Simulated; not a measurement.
# SnSe2: scans of the energy surface, part 3 of 4

This session takes SnSe2 and sets out to relax the cell and break the symmetry and see whether a relaxation comes back.

DFT PBE+D3(BJ), scalar-relativistic, plane waves, PAW. The steps go on from the part before.

## 6. Relaxation repeated from the new cell

The COD entry's cell or inner coordinates are ideal or old and differ from later refinements, so a difference from it is no clean test against experiment.

The input, input.yaml:

```yaml
crystal:
  lattice:
    - [3.8390485965, 0.0, 0.0]
    - [-1.9195242982, 3.3247136109, 0.0]
    - [0.0, 0.0, 6.0116310912]
  atoms:
    - { symbol: Sn, position: [0.0, 0.0, 0.0] }
    - { symbol: Se, position: [0.3333333333, 0.6666666667, 0.2651529969] }
    - { symbol: Se, position: [0.6666666667, 0.3333333333, 0.7348470031] }
basis:
  ecutwfc: 420
kpoints:
  mp_grid: { grid: [12, 12, 6] }
hamiltonian:
  xc: pbe
  dispersion: d3bj
scf:
  occupations: { method: gaussian, width: 0.02 }
output:
  forces: true
  stress: true
  eigenvalues: true
  write_density: true
  write_potential: true
  elf: true
  volumetric_format: npy
relax:
  adjacent_minimum: "off"
  f_tol: 0.005
  max_steps: 80
  cell: { stress_tol: 0.05 }
```

Started as:

```
$ dft run input.yaml --threads 1 --pin off --max-ram 2560MiB --backend cpu --events-out ev --progress --plain --runs-dir out
```

Output, shortened:

```text
Warning: RAYON_NUM_THREADS=1 ignored (pool sized by the plan → 1); use --threads N
[...]
Pseudopotentials: kind: paw
Pseudopotential: Sn, paw, valence charge 14, recommended cutoff 420 eV (normal), Sn.paw
Pseudopotential: Se, paw, valence charge 16, recommended cutoff 420 eV (normal), Se.paw
Functional definition: PBE
[...]
Crystal: 3 atoms, lattice volume = 76.731 Å³
[...]
  F+E_penalty+E_count = -16964.42278000 eV   max|allowed force component| = 4.495e-4 eV/Å   (the final SCF, on the basis selected at the relaxed cell)
  cell:  # Å, volume = 76.7309 Å³
    - [3.8390485964815277, -2.8867483691830336e-11, 0.0]
    - [-1.9195242982157639, 3.324713610930431, 0.0]
    - [0.0, 0.0, 6.0116310912]
  atoms:
    - { symbol: Sn, position: [0.0, 0.0, 0.0] }
    - { symbol: Se, position: [0.3333333333333333, 0.6666666666666666, 0.2651529969] }
    - { symbol: Se, position: [0.6666666666666666, 0.3333333333333333, 0.7348470031] }
```

It took 24 s on 1 thread of Intel Xeon Platinum 8259CL at 2.50GHz (Skylake/Cascade Lake), shared host; peak memory 0.55 GiB.

Step by step:

| step | E - E(step 1) (eV/cell) | largest force component (eV/Å) | pressure (GPa) | volume (Å³) |
| --- | --- | --- | --- | --- |
| 1 | 0.0000 | 0.0004 | 0.01 | 76.73 |
| 2 | 0.0000 | 0.0004 | 0.01 | 76.73 |

Step 1 is the start. Step 2 repeats the geometry before it on a plane-wave basis chosen anew for that cell, so its energy need not be comparable with the rows above.

|  | before | after | change |
| --- | --- | --- | --- |
| a (Å) | 3.839 | 3.839 | 0.0 % |
| b (Å) | 3.839 | 3.839 | 0.0 % |
| c (Å) | 6.012 | 6.012 | 0.0 % |
| volume (Å³/atom) | 25.58 | 25.58 | 0.0 % |
| shortest distance (Å) | 2.730 | 2.730 | 0.0 % |
| space group (0.01 Å) | P-3m1 | P-3m1 | same |

Forces and stress were held to the start's 12 operations: a distortion of lower symmetry was not tested.

Density in a lattice plane of the grid's cell (edges 3.84 and 6.01 Å, at 0.000 of the third edge), which holds Sn.

Ten even steps from ' ' (0.01 e/Å³) to '@' (16.78 e/Å³):
```
**==::                      ::==
::..                          ..
                                
                                
                                
                                
                                
                                
                                
                                
                                
                                
                                
                                
                                
                                
                                
::..                          ..
**==::                      ::==
@@##--..                  ..--##
```
Columns run along the first of these edges and rows up along the second, over one cell in 16 and 20 even steps from the bottom left corner. Atoms in the plane (fractional): Sn at (0.00, 0.00).

ELF in the same plane.

Values, 12 rows by 8 columns:
```
0.07 0.20 0.27 0.33 0.29 0.33 0.27 0.20
0.27 0.26 0.40 0.58 0.60 0.58 0.40 0.26
0.16 0.21 0.45 0.66 0.70 0.66 0.45 0.21
0.04 0.08 0.36 0.65 0.71 0.65 0.36 0.08
0.01 0.03 0.14 0.34 0.43 0.34 0.14 0.03
0.01 0.01 0.04 0.07 0.08 0.07 0.04 0.01
0.01 0.03 0.14 0.34 0.43 0.34 0.14 0.03
0.04 0.08 0.36 0.65 0.71 0.65 0.36 0.08
0.16 0.21 0.45 0.66 0.70 0.66 0.45 0.21
0.27 0.26 0.40 0.58 0.60 0.58 0.40 0.26
0.07 0.20 0.27 0.33 0.29 0.33 0.27 0.20
0.00 0.06 0.28 0.21 0.12 0.21 0.28 0.06
```
Columns run along the first of these edges and rows up along the second, over one cell in 8 and 12 even steps from the bottom left corner. Atoms in the plane (fractional): Sn at (0.00, 0.00).

Both are smooth fields of the valence electrons: close to the nuclei they are not physical.

The highest ELF values outside the cores: 0.86 beside Se, off the lines to its neighbours, 0.9 Å from Se; 0.80 on the Se–Sn line, 0.9 Å from Se.

## 7. Changing settings: mp_grid.grid [18, 18, 9], xc pbesol, accuracy high

Changes to input.yaml since step 6:

```diff
@@ -12,5 +12,5 @@
 kpoints:
-  mp_grid: { grid: [12, 12, 6] }
+  mp_grid: { grid: [18, 18, 9] }
 hamiltonian:
-  xc: pbe
+  xc: pbesol
   dispersion: d3bj
@@ -20,12 +20,4 @@
   forces: true
+  eigenvalues: true
   stress: true
-  eigenvalues: true
-  write_density: true
-  write_potential: true
-  elf: true
-  volumetric_format: npy
-relax:
-  adjacent_minimum: "off"
-  f_tol: 0.005
-  max_steps: 80
-  cell: { stress_tol: 0.05 }
+accuracy: high
```

Started as:

```
$ dft run input.yaml --threads 1 --pin off --max-ram 2560MiB --backend cpu --events-out ev --progress --plain --runs-dir out
```

Output, shortened:

```text
Warning: RAYON_NUM_THREADS=1 ignored (pool sized by the plan → 1); use --threads N
[...]
[... 3 set-up lines as earlier in the session ...]
Functional definition: PBEsol
[...]
Crystal: 3 atoms, lattice volume = 76.731 Å³
[...]
Fermi energy:    8.423158 eV
[...]
--- Forces (eV/Å), atoms counted from 1 ---
  atom   1  Sn    -0.00000000     0.00000000     0.00000000
  atom   2  Se    -0.00000000    -0.00000000    -0.13053269
  atom   3  Se     0.00000000     0.00000000     0.13053269
[...]
--- Stress (GPa, compression-positive) ---
       -2.811860       0.000000      -0.000000
        0.000000      -2.811860      -0.000000
       -0.000000      -0.000000      -2.699978
  P = ⅓ Tr σ = -2.7746 GPa (-27.746 kbar)
--- Band table (eV; the first three rows and the last of 293) ---
[... band rows left out ...]
[...]
```

It took 32 s on 1 thread of Intel Xeon Platinum 8259CL at 2.50GHz (Skylake/Cascade Lake), shared host; peak memory 0.76 GiB.

| run | ending | energy change | pressure (GPa) | gap (eV) | force (eV/Å) | cycles | time |
| --- | --- | --- | --- | --- | --- | --- | --- |
| step 6 | converged | - | 0.0 | 0.35 | 0.00 | - | 24 s |
| variant | converged | not comparable | -2.8 | 0.28 | 0.13 | 9 | 32 s |

A change of functional puts the total energy on another scale; the pressure goes from 0.0 to -2.8 GPa, the gap on the mesh goes from 0.35 to 0.28 eV and the largest force goes from 0.00 to 0.13 eV/Å. The k-point mesh and accuracy level changed too.

## 8. The reference: the undisturbed cell on the scan's mesh

The input, input.yaml:

```yaml
crystal:
  lattice:
    - [-3.8390485965, 0.0, 0.0]
    - [1.0e-10, 6.6494272218, 0.0]
    - [1.9195242982, -3.3247136109, -6.0116310912]
  atoms:
    - { symbol: Sn, position: [0.0, 0.0, 0.0] }
    - { symbol: Sn, position: [0.5, 0.5, 0.0] }
    - { symbol: Se, position: [0.8674235016, 0.2007568349, 0.7348470031] }
    - { symbol: Se, position: [0.3674235015, 0.7007568349, 0.7348470031] }
    - { symbol: Se, position: [0.1325764984, 0.7992431651, 0.2651529969] }
    - { symbol: Se, position: [0.6325764984, 0.2992431651, 0.2651529969] }
basis:
  ecutwfc: 420
kpoints:
  mp_grid: { grid: [8, 8, 8] }
hamiltonian:
  xc: pbe
  dispersion: d3bj
scf:
  occupations: { method: gaussian, width: 0.03 }
output:
  forces: true
  stress: true
  eigenvalues: true
  write_density: true
  write_potential: true
  elf: true
  volumetric_format: npy
```

Started as:

```
$ dft run input.yaml --threads 1 --pin off --max-ram 2560MiB --backend cpu --events-out ev --progress --plain --runs-dir out
```

Output:

```text
Warning: RAYON_NUM_THREADS=1 ignored (pool sized by the plan → 1); use --threads N
[... 9 set-up lines as earlier in the session ...]
Crystal: 6 atoms, lattice volume = 153.462 Å³
Basis set: ecut = 420 eV, 2969 PW (Γ), exchange–correlation on 54×90×96 points (8 copies of the dense FFT grid, shifted against one another)
Bands: 56, of which v1, the nominal top of the filled ones, is band 46 counted from 1 (45 counted from 0)
Symmetry: 8 space group operations
Space group: P-3m1 (ITA 164), of the structure as read, at distance tolerance 5.4e-5 Å
k-points: 150 of 512
[... 8 set-up lines as earlier in the session ...]
SCF iter   1: F=—  HF=-33928.846585 eV  |F-HF|=—  |Δ(HF+E_count)|=         —  Δρ=1.66e-3  dr2=5.04e-3  ethr=1.77e-3  ⟨swp⟩=6.5  Hψ=32259  notcnv=0  defer=34
preconditioner: auto → Resta (q_TF=auto, 2.505 Å⁻¹)  ε∞=2.8  [insulator: Δε(μ)=0.404 eV  Ē_g=16.016 eV  σ=0.030 eV  W_gap=1.00  n_scr=38 (ndim 8)  ℏωp=21.6 eV  f_vac=0.045  D(μ)=0.00/eV (n_scr^D=0)  ε∞_Penn≈2.8]
SCF iter   2: F=—  HF=-33928.844551 eV  |F-HF|=—  |Δ(HF+E_count)|=   2.03e-3  Δρ=7.61e-4  dr2=6.88e-4  ethr=5.48e-6  ⟨swp⟩=2.0  Hψ=17517  notcnv=0  defer=438
SCF iter   3: F=—  HF=-33928.844735 eV  |F-HF|=—  |Δ(HF+E_count)|=   1.83e-4  Δρ=3.26e-4  dr2=1.04e-4  ethr=7.48e-7  ⟨swp⟩=2.0  Hψ=14817  notcnv=0  defer=438
SCF iter   4: F=—  HF=-33928.844788 eV  |F-HF|=—  |Δ(HF+E_count)|=   5.35e-5  Δρ=1.10e-4  dr2=1.32e-5  ethr=1.13e-7  ⟨swp⟩=2.5  Hψ=12334  notcnv=0  defer=438
SCF iter   5: F=—  HF=-33928.844789 eV  |F-HF|=—  |Δ(HF+E_count)|=   1.29e-6  Δρ=2.08e-5  dr2=8.45e-7  ethr=1.44e-8  ⟨swp⟩=2.0  Hψ=10332  notcnv=0  defer=438
SCF iter   6: F=—  HF=-33928.844790 eV  |F-HF|=—  |Δ(HF+E_count)|=   9.30e-7  Δρ=7.02e-6  dr2=1.03e-7  ethr=1.09e-10  ⟨swp⟩=14.1  Hψ=74418  notcnv=0
SCF iter   7: F=-33928.844791 eV  HF=-33928.844790 eV  |F-HF|=1.48e-8  |Δ(HF+E_count)|=   1.68e-7  Δρ=2.53e-6  dr2=8.99e-9  ethr=1.09e-10  ⟨swp⟩=9.1  Hψ=50189  notcnv=0
SCF 1 converged in 7 iterations: F = -33928.844791 eV  dr2 = 8.99e-9
SCF converged after 7 iterations
Free energy (F): -33928.844791 eV
Harris-Foulkes:  -33928.844790 eV  (|F-HF|=1.48e-8)
Internal energy: -33928.844791 eV  (E = F + TS)
E sigma→0 (E₀):  -33928.844791 eV
Fermi energy:    8.571875 eV
--- Per-component energies (eV) ---
  E_band       = -1703.864434
  E_kinetic    = 848.832365
  E_local      = -11723.208812  (includes V_loc(G=0)·N_el)
  E_nonlocal   = -2444.698797
  E_hartree    = 6023.494527
  E_xc         = -1179.443131
  E_vxc        = -582.339519  (∫ρ·V_xc dr)
  E_paw        = -15927.203611  (= ΣΔE_a)
  E_vpaw       = 150.563378  (= ΣTr[D̂ρ^β])
  E_aug_tail   = -0.002406  (compensation charges beyond the density's cutoff)
  E_ewald      = -9524.430841
  E_disp       = -2.184084  (pairwise vdW)
  E_smearing   = -0.000000  (= −TS)
  E_closure    = 0.000000  (closes the sum)
  Σ components = -33928.844791   (vs F -33928.844791, Δ=0.00e0)
--- Forces (eV/Å), atoms counted from 1 ---
  atom   1  Sn     0.00000000     0.00000000     0.00000000
  atom   2  Sn     0.00000000     0.00000000     0.00000000
  atom   3  Se    -0.00000000    -0.00032424    -0.00109769
  atom   4  Se    -0.00000000    -0.00032424    -0.00109769
  atom   5  Se     0.00000000     0.00032424     0.00109769
  atom   6  Se     0.00000000     0.00032424     0.00109769
  max |Σ_I F_I| component: 1.10e-29 eV/Å
--- Stress (GPa, compression-positive) ---
        0.034896      -0.000000      -0.000000
       -0.000000       0.010224      -0.004919
       -0.000000      -0.004919      -0.021240
  P = ⅓ Tr σ = 0.0080 GPa (0.080 kbar)
--- Band table (eV; the first three rows and the last of 150) ---
  k-point 0: bands = ["-38.6017", "-38.6017", "-38.6017", "-38.6017", "-38.6017", "-38.6017", "-38.6012", "-38.6011", "-38.5819", "-38.5817", "-38.5816", "-38.5816", "-38.5814", "-38.5811", "-38.5810", "-38.5808", "-38.5735", "-38.5733", "-38.5731", "-38.5731", "-13.0509", "-13.0031", "-13.0031", "-12.9818", "-12.9806", "-12.9697", "-12.9584", "-12.9582", "-12.9398", "-12.9376", "-5.5464", "-3.8484", "-3.8481", "-3.6114", "1.0377", "1.9005", "3.3757", "6.0161", "6.3328", "7.2897", "7.4032", "7.6732", "7.6735", "7.8389", "7.8392", "8.2683", "8.9992", "9.0993", "11.3171", "12.2942", "12.8803", "12.8804", "12.9203", "14.1284", "14.3565", "16.4725"]
  k-point 1: bands = ["-38.6017", "-38.6017", "-38.6017", "-38.6017", "-38.6017", "-38.6016", "-38.6012", "-38.6011", "-38.5818", "-38.5818", "-38.5815", "-38.5815", "-38.5815", "-38.5811", "-38.5810", "-38.5809", "-38.5735", "-38.5733", "-38.5731", "-38.5731", "-13.0508", "-13.0031", "-13.0031", "-12.9818", "-12.9806", "-12.9697", "-12.9584", "-12.9582", "-12.9398", "-12.9376", "-5.5138", "-3.9171", "-3.8810", "-3.5826", "1.0610", "2.0338", "3.4539", "5.9627", "6.0546", "7.4514", "7.4992", "7.6281", "7.6284", "7.7356", "7.8975", "7.8978", "8.8668", "9.5500", "11.3161", "12.3684", "12.8204", "12.8205", "13.0735", "14.1674", "14.1811", "16.4679"]
  k-point 2: bands = ["-38.6017", "-38.6017", "-38.6017", "-38.6017", "-38.6017", "-38.6016", "-38.6012", "-38.6011", "-38.5818", "-38.5818", "-38.5816", "-38.5815", "-38.5815", "-38.5812", "-38.5809", "-38.5809", "-38.5734", "-38.5733", "-38.5731", "-38.5731", "-13.0507", "-13.0031", "-13.0031", "-12.9818", "-12.9806", "-12.9696", "-12.9584", "-12.9582", "-12.9398", "-12.9377", "-5.4242", "-4.0905", "-3.9411", "-3.5322", "1.1210", "2.3842", "3.6627", "5.6110", "5.8537", "6.9348", "7.3350", "7.5643", "7.5646", "7.7172", "7.9942", "7.9945", "8.9478", "10.1353", "11.2995", "12.1850", "12.6816", "12.6817", "13.7679", "13.7915", "14.0810", "16.2160"]
  k-point 149: bands = ["-38.6017", "-38.6017", "-38.6016", "-38.6016", "-38.6012", "-38.6012", "-38.6011", "-38.6011", "-38.5818", "-38.5818", "-38.5816", "-38.5816", "-38.5812", "-38.5812", "-38.5811", "-38.5811", "-38.5731", "-38.5731", "-38.5731", "-38.5731", "-13.0507", "-13.0507", "-12.9818", "-12.9818", "-12.9805", "-12.9805", "-12.9399", "-12.9399", "-12.9376", "-12.9376", "-3.9411", "-3.9411", "-3.5322", "-3.5322", "1.1210", "1.1210", "3.6629", "3.6629", "5.6110", "5.6110", "5.8535", "5.8535", "7.3351", "7.3351", "7.7170", "7.7170", "8.9479", "8.9479", "12.1849", "12.1849", "13.7679", "13.7679", "13.7913", "13.7913", "14.0809", "14.0809"]
```

Wall time 92 s (1 thread of Intel Xeon Platinum 8259CL at 2.50GHz (Skylake/Cascade Lake), shared host); peak memory 1.1 GiB.

Density in a lattice plane of the grid's cell (edges 3.84 and 6.65 Å, at 0.000 of the third edge), which holds Sn.

Ten even steps from ' ' (0.10 e/Å³) to '@' (16.78 e/Å³):
```
++==..                  ..==
....                      ..
                            
                            
                            
                            
                            
            ......          
          ..==++==..        
          ::**@@**::        
          ..==++==..        
            ......          
                            
                            
                            
                            
                            
....                      ..
++==..                  ..==
@@**::                  ::**
```
Columns run along the first of these edges and rows up along the second, over one cell in 14 and 20 even steps from the bottom left corner. Atoms in the plane (fractional): Sn at (0.00, 0.00), Sn at (0.50, 0.50).

ELF in the same plane.

Ten even steps from ' ' (0.00) to '@' (0.27):
```
  ..**@@@@%%**++**%%@@@@**..
**##@@@@@@@@######@@@@@@@@##
@@@@@@%%%%%%%%%%%%%%%%%%@@@@
@@@@##**++**##%%##**++**##@@
%%##++====++##%%##++====++##
%%##**++**##@@@@@@##**++**##
%%%%%%%%%%@@@@@@@@@@%%%%%%%%
####@@@@@@@@##**##@@@@@@@@##
++**%%@@@@**..  ..**@@@@%%**
==++%%@@@@--      --@@@@%%++
++**%%@@@@**..  ..**@@@@%%**
####@@@@@@@@##**##@@@@@@@@##
%%%%%%%%%%@@@@@@@@@@%%%%%%%%
%%##**++**##@@@@@@##**++**##
%%##++====++##%%##++====++##
@@@@##**++**##%%##**++**##@@
@@@@@@%%%%%%%%%%%%%%%%%%@@@@
**##@@@@@@@@######@@@@@@@@##
  ..**@@@@%%**++**%%@@@@**..
    --@@@@%%++==++%%@@@@--  
```
Columns run along the first of these edges and rows up along the second, over one cell in 14 and 20 even steps from the bottom left corner. Atoms in the plane (fractional): Sn at (0.00, 0.00), Sn at (0.50, 0.50).

Both are smooth fields of the valence electrons: close to the nuclei they are not physical.

Outside the cores ELF peaks at 0.86 beside Se, off the lines to its neighbours, 0.9 Å from Se; 0.80 on the Se–Sn line, 0.9 Å from Se.

The cell is repeated 2 times, 6 atoms in all. Reference values: F = -33928.8448 eV; pressure 0.01 GPa; largest force 0.001 eV/Å; gap on the mesh 0.39 eV.

## 9. Changing settings: occupations.method fermi_dirac, occupations.width 0.05

Changes to input.yaml since step 8:

```diff
@@ -20,10 +20,6 @@
 scf:
-  occupations: { method: gaussian, width: 0.03 }
+  occupations: { method: fermi_dirac, width: 0.05 }
 output:
   forces: true
+  eigenvalues: true
   stress: true
-  eigenvalues: true
-  write_density: true
-  write_potential: true
-  elf: true
-  volumetric_format: npy
```

Started as:

```
$ dft run input.yaml --threads 1 --pin off --max-ram 2560MiB --backend cpu --events-out ev --progress --plain --runs-dir out
```

Output, shortened:

```text
Warning: RAYON_NUM_THREADS=1 ignored (pool sized by the plan → 1); use --threads N
[...]
[... 4 set-up lines as earlier in the session ...]
[...]
Crystal: 6 atoms, lattice volume = 153.462 Å³
[...]
  atom   3  Se    -0.00000000    -0.00023750    -0.00054942
  atom   4  Se    -0.00000000    -0.00023750    -0.00054942
  atom   5  Se     0.00000000     0.00023750     0.00054942
  atom   6  Se     0.00000000     0.00023750     0.00054942
[...]
--- Stress (GPa, compression-positive) ---
        0.037826      -0.000000      -0.000000
       -0.000000       0.010559      -0.004546
       -0.000000      -0.004546      -0.021859
  P = ⅓ Tr σ = 0.0088 GPa (0.088 kbar)
--- Band table (eV; the first three rows and the last of 150) ---
[...]
```

It took 61 s on 1 thread of Intel Xeon Platinum 8259CL at 2.50GHz (Skylake/Cascade Lake), shared host; peak memory 1.1 GiB.

| run | ending | energy change | pressure (GPa) | gap (eV) | force (eV/Å) | cycles | time |
| --- | --- | --- | --- | --- | --- | --- | --- |
| step 8 | converged | 0 | 0.0 | 0.39 | 0.00 | 7 | 92 s |
| variant | converged | 0.0 meV/atom (σ→0) | 0.0 | 0.39 | 0.00 | 7 | 61 s |

Changing the smearing leaves the energy as it was (0.0 meV/atom).

## 10. Breaking the symmetry

A zone-boundary wave of random shape, sigma 0.25 Å. Displacements in the unstrained cell, with the mean shift removed:

```
atom  ux (Å)  uy (Å)  uz (Å)
 Sn1  -0.250  -0.091   0.100
 Sn2   0.250   0.091  -0.100
 Se3  -0.505  -0.322   0.118
 Se4   0.505   0.322  -0.118
 Se5  -0.346  -0.037   0.096
 Se6   0.346   0.037  -0.096
```

(Part 3 of 4 ends here.)
